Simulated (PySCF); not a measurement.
**CH3I: electronic structure in real space**

Aim: take CH3I and analyse its density (charges, bond critical points, surface potential), see where an electron leaves and enters and measure its response to a uniform field.

Computed with PySCF 2.14.0. Level: levels as typed in each script, gas phase, geometry from GFN2-xTB.

### Step 1. Starting geometry

SMILES `CI`, 5 atoms, charge 0, spin multiplicity 1.

Bond lengths: C1–I2 2.143 Å, C1–H3 1.083 Å, C1–H4 1.083 Å, C1–H5 1.083 Å. Angles: I2–C1–H3 108.2°, I2–C1–H4 108.2°, I2–C1–H5 108.2°, H3–C1–H4 110.7°, H3–C1–H5 110.7°, H4–C1–H5 110.7°.

Coordinates:

```xyz
5

C    -1.8155    0.0000    0.0000
I     0.3274    0.0000    0.0000
H    -2.1537   -0.3365    0.9718
H    -2.1537    1.0098   -0.1945
H    -2.1537   -0.6734   -0.7773
```

### Step 2. Density, bond paths and surface potential (PBE/def2-tzvp)

The input, input.py:

```python
import numpy as np
from pyscf import gto, scf, dft
from pyscf.scf import atom_ks, atom_hf
from scipy.linalg import block_diag

def solve(mol, dm0=None, hcore=None):
    mf = (dft.UKS if mol.spin else dft.RKS)(mol, xc='pbe')
    mf.grids.level = 3
    mf = mf.density_fit(auxbasis='def2-universal-jkfit')
    mf.conv_tol, mf.max_cycle = 1e-8, 80
    if hcore is not None:
        mf.get_hcore = lambda *args: hcore
    mf.kernel(dm0)
    if not mf.converged:
        mf = mf.newton().run(mf.mo_coeff, mf.mo_occ, max_cycle=30)
    assert mf.converged, 'SCF not converged'
    return mf

mol = gto.M(atom='''
C     -1.81554     0.00001     0.00000
I      0.32744     0.00000     0.00000
H     -2.15370    -0.33650     0.97177
H     -2.15370     1.00981    -0.19448
H     -2.15369    -0.67335    -0.77729
''', basis='def2-tzvp', ecp={'I': 'def2-tzvp'}, charge=0, spin=0, verbose=4)
mf = solve(mol)
mf.analyze()
# spherically averaged free atoms, for the promolecule
atom_ks.AtomSphAverageRKS.init_guess_by_vsap = lambda self, mol=None: self.init_guess_by_minao(mol)  # core potentials
atm = atom_ks.get_atm_nrks(mol, xc='pbe')
pro = block_diag(*[(atm[a[0]][2] * atm[a[0]][3]) @ atm[a[0]][2].T for a in mol._atom])
np.savez('result.npz', e=mf.e_tot, c=mf.mo_coeff, occ=mf.mo_occ, eps=mf.mo_energy, pro=pro, dip=mf.dip_moment(verbose=0), s2=mf.spin_square()[0])
```

Run with:

```console
$ OMP_NUM_THREADS=1 python input.py
```

### Step 4. Removing and adding an electron (PBE/def2-tzvp)

The input, input.py:

```python
import numpy as np
from pyscf import gto, scf, dft
from pyscf.scf import atom_ks, atom_hf
from scipy.linalg import block_diag

def solve(mol, dm0=None, hcore=None):
    mf = (dft.UKS if mol.spin else dft.RKS)(mol, xc='pbe')
    mf.grids.level = 3
    mf = mf.density_fit(auxbasis='def2-universal-jkfit')
    mf.conv_tol, mf.max_cycle = 1e-8, 80
    if hcore is not None:
        mf.get_hcore = lambda *args: hcore
    mf.kernel(dm0)
    if not mf.converged:
        mf = mf.newton().run(mf.mo_coeff, mf.mo_occ, max_cycle=30)
    assert mf.converged, 'SCF not converged'
    return mf

mol = gto.M(atom='''
C     -1.81554     0.00001     0.00000
I      0.32744     0.00000     0.00000
H     -2.15370    -0.33650     0.97177
H     -2.15370     1.00981    -0.19448
H     -2.15369    -0.67335    -0.77729
''', basis='def2-tzvp', ecp={'I': 'def2-tzvp'}, charge=0, spin=0, verbose=4)
mf = solve(mol)
out = dict(e0=mf.e_tot, dm0=mf.make_rdm1(), c=mf.mo_coeff, occ=mf.mo_occ, eps=mf.mo_energy)
for name, dq, spin in [('cation', 1, 1)]:
    ion = mol.copy().set(charge=mol.charge + dq, spin=spin).build()
    mi = solve(ion)
    if spin and dq > 0 and mol.nao < 130:
        c, _, stable, _ = mi.stability(return_status=True)
        if not stable:
            mi = solve(ion, mi.make_rdm1(c, mi.mo_occ))
    print(name, 'vertical energy change / eV', (mi.e_tot - mf.e_tot) * 27.211386)
    out.update({'e_' + name: mi.e_tot, 'dm_' + name: mi.make_rdm1(), 's2_' + name: mi.spin_square()[0], 'eps_' + name: mi.mo_energy, 'occ_' + name: mi.mo_occ})
# spherically averaged free atoms, for the promolecule
atom_ks.AtomSphAverageRKS.init_guess_by_vsap = lambda self, mol=None: self.init_guess_by_minao(mol)  # core potentials
atm = atom_ks.get_atm_nrks(mol, xc='pbe')
pro = block_diag(*[(atm[a[0]][2] * atm[a[0]][3]) @ atm[a[0]][2].T for a in mol._atom])
np.savez('result.npz', pro=pro, **out)
```

### Step 5. Response to an electric field (PBE/def2-tzvp)

The input, input.py:

```python
import numpy as np
from pyscf import gto, scf, dft
from pyscf.scf import atom_ks, atom_hf
from scipy.linalg import block_diag

def solve(mol, dm0=None, hcore=None):
    mf = (dft.UKS if mol.spin else dft.RKS)(mol, xc='pbe')
    mf.grids.level = 3
    mf = mf.density_fit(auxbasis='def2-universal-jkfit')
    mf.conv_tol, mf.max_cycle = 1e-8, 80
    if hcore is not None:
        mf.get_hcore = lambda *args: hcore
    mf.kernel(dm0)
    if not mf.converged:
        mf = mf.newton().run(mf.mo_coeff, mf.mo_occ, max_cycle=30)
    assert mf.converged, 'SCF not converged'
    return mf

mol = gto.M(atom='''
C     -1.81554     0.00001     0.00000
I      0.32744     0.00000     0.00000
H     -2.15370    -0.33650     0.97177
H     -2.15370     1.00981    -0.19448
H     -2.15369    -0.67335    -0.77729
''', basis='def2-tzvp', ecp={'I': 'def2-tzvp'}, charge=0, spin=0, verbose=4)
field = np.array([0.004, 0.0, 0.0])  # atomic units
mol.set_common_orig(mol.atom_charges() @ mol.atom_coords() / mol.atom_charges().sum())
mf = solve(mol)
out = dict(dm0=mf.make_rdm1(), d0=mf.dip_moment(unit='AU'), e0=mf.e_tot)
for name, sign in (('p', 1), ('m', -1)):
    h = mf.get_hcore() + sign * np.einsum('x,xij->ij', field, mol.intor('int1e_r'))
    mi = solve(mol, mf.make_rdm1(), h)
    out.update({'dm' + name: mi.make_rdm1(), 'd' + name: mi.dip_moment(unit='AU'), 'e' + name: mi.e_tot})
# spherically averaged free atoms, for the promolecule
atom_ks.AtomSphAverageRKS.init_guess_by_vsap = lambda self, mol=None: self.init_guess_by_minao(mol)  # core potentials
atm = atom_ks.get_atm_nrks(mol, xc='pbe')
pro = block_diag(*[(atm[a[0]][2] * atm[a[0]][3]) @ atm[a[0]][2].T for a in mol._atom])
np.savez('result.npz', pro=pro, **out)
```

(Steps that only read results are left out.)

**Question.** What will these runs give? Wanted: dipole moment; HOMO, LUMO; polarisability along the field.

**Answer**, as computed:

| quantity | value |
| --- | --- |
| dipole moment (PBE/def2-tzvp) | 1.67 D |
| HOMO, LUMO (PBE/def2-tzvp) | -6.16, -1.76 eV |
| polarisability along the field (PBE/def2-tzvp) | 56.0 bohr³ |

At PBE/def2-tzvp: The highest Hirshfeld charge is on H3, H4 and H5 (+0.05 e), the lowest on C1 (−0.11 e). Against the measured dipole moment of CH3I, 1.62 D (NIST CCCBDB Release 22 (SRD 101), experimental dipoles), the calculated 1.67 D is off by +0.05 D. The geometry is from GFN2-xTB, and vibration is left out. The geometry was not optimised at these levels.

**Sources of the measured values.**

The most precise values here come from optical frequency comb Fourier transform spectroscopy of the vapour in a multipass cell at 296 K. A fit to the ν₄ band, the degenerate asymmetric C–H stretch, places its origin at 3060.07846 ± 0.00003 cm⁻¹ [1]. The hot band ν₃+ν₄−ν₃ has its origin at 3062.04686 ± 0.00005 cm⁻¹ [1]; it starts from a molecule already excited in ν₃, the C–I stretch, and so is not a fundamental. The same fits give A = 5.144014 ± 0.000002 and B = 0.25033919 ± 0.00000003 cm⁻¹ for the v₄ = 1 state, and A = 5.147074 ± 0.000009 and B = 0.24852518 ± 0.00000002 cm⁻¹ for v₃ = v₄ = 1 [1]. These are constants of vibrationally excited states; for the ground state, a reference work gives B₀ = 0.250217 cm⁻¹ [3], and the 7501.31 MHz of another [2] is the same value in other units. The symmetric stretch ν₁ is centred at 2971 cm⁻¹ in the comb spectrum [1], against a compiled 2953.2 cm⁻¹ [3]; Fermi resonance with 2ν₅, and the way it is allowed for, may explain the difference. The other compiled fundamentals are ν₂ = 1250.8, ν₃ = 533.2, ν₅ = 1438.2 and ν₆ = 882.7 cm⁻¹, with ν₄ at 3060.3 cm⁻¹ [3].

The remaining values are taken from reference works and are not offered as fine tests. The C–H bond length is listed as 1.100 ± 0.01 Å, a dated value that is probably too long, and the C–I length as 2.140 ± 0.005 Å, both from spectroscopy [4]; another reference work gives 2.132 Å for C–I [5]. The dipole moment is given as 1.62 D [7] and, in an older value, as 1.59 D [6]. An older mean polarisability is 7.29 × 10⁻²⁴ cm³ [13]. The first ionisation energy is listed as 9.538 eV [3], and photoelectron values are 9.54 eV (vertical, e orbital) and 9.55 eV (adiabatic, to the ²E₃/₂ cation) [8]; the order of the last two is not significant at this precision. The A–X absorption continuum peaks at 38600 cm⁻¹ [3]. The C–I bond strength is 239 kJ/mol [11], or about 2.5 eV, while an old thermochemical value of 2.33 eV [3] appears too low. Relative to a static calculation without spin–orbit coupling, the C–H stretching fundamentals lie roughly 4 % below the harmonic wavenumbers, and spin–orbit coupling lowers both the first ionisation energy and the C–I dissociation energy by roughly 0.3 eV, the latter being lowered by a further 0.2 eV or so by zero-point motion. The gas-phase enthalpy of formation is 14.4 kJ/mol [10] and the proton affinity 691.7 kJ/mol [9]. The ¹²⁷I quadrupole coupling constant in the gas is −1934 MHz, and −1929 MHz in the deuterated species [12].

Sources

[1] "Line Positions and Intensities of the {\nu}$_4$ Band of Methyl Iodide Using Mid-Infrared Optical Frequency Comb Fourier Transform Spectroscopy" (2020, arXiv:2007.03718)
[2] a printed reference work, on rotational energy levels of symmetric rotor molecules
[3] a printed reference work, on electronic states and constants of methyl halide molecules
[4] a printed reference work, on bond lengths and angles of small carbon compounds
[5] a printed reference work, on hydrolysis kinetics and structure of acyl halides
[6] a printed reference work, on direct reactions of metals with organic halides
[7] a printed reference work, on permittivity and dipole moments of gases
[8] a printed reference work, on ionization energies of small gas-phase molecules
[9] a printed reference work, on gas-phase proton affinities of small molecules
[10] a printed reference work, on standard thermodynamic properties of chemical substances
[11] a printed reference work, on naming, properties and preparation of alkyl halides
[12] a printed reference work, on iodine nuclear quadrupole resonance frequencies and coupling constants
[13] a printed reference work, on dielectric and polar properties of organic molecules

NIST CCCBDB Release 22 (SRD 101), experimental dipoles reports, for the gas of CH3I: dipole moment 1.62 D.

Timing: 3 timed runs behind this (inputs of 5 atoms) took 8.8 to 45 s of wall time each, on one thread of Arm Neoverse V2. The hosts were shared with other jobs.
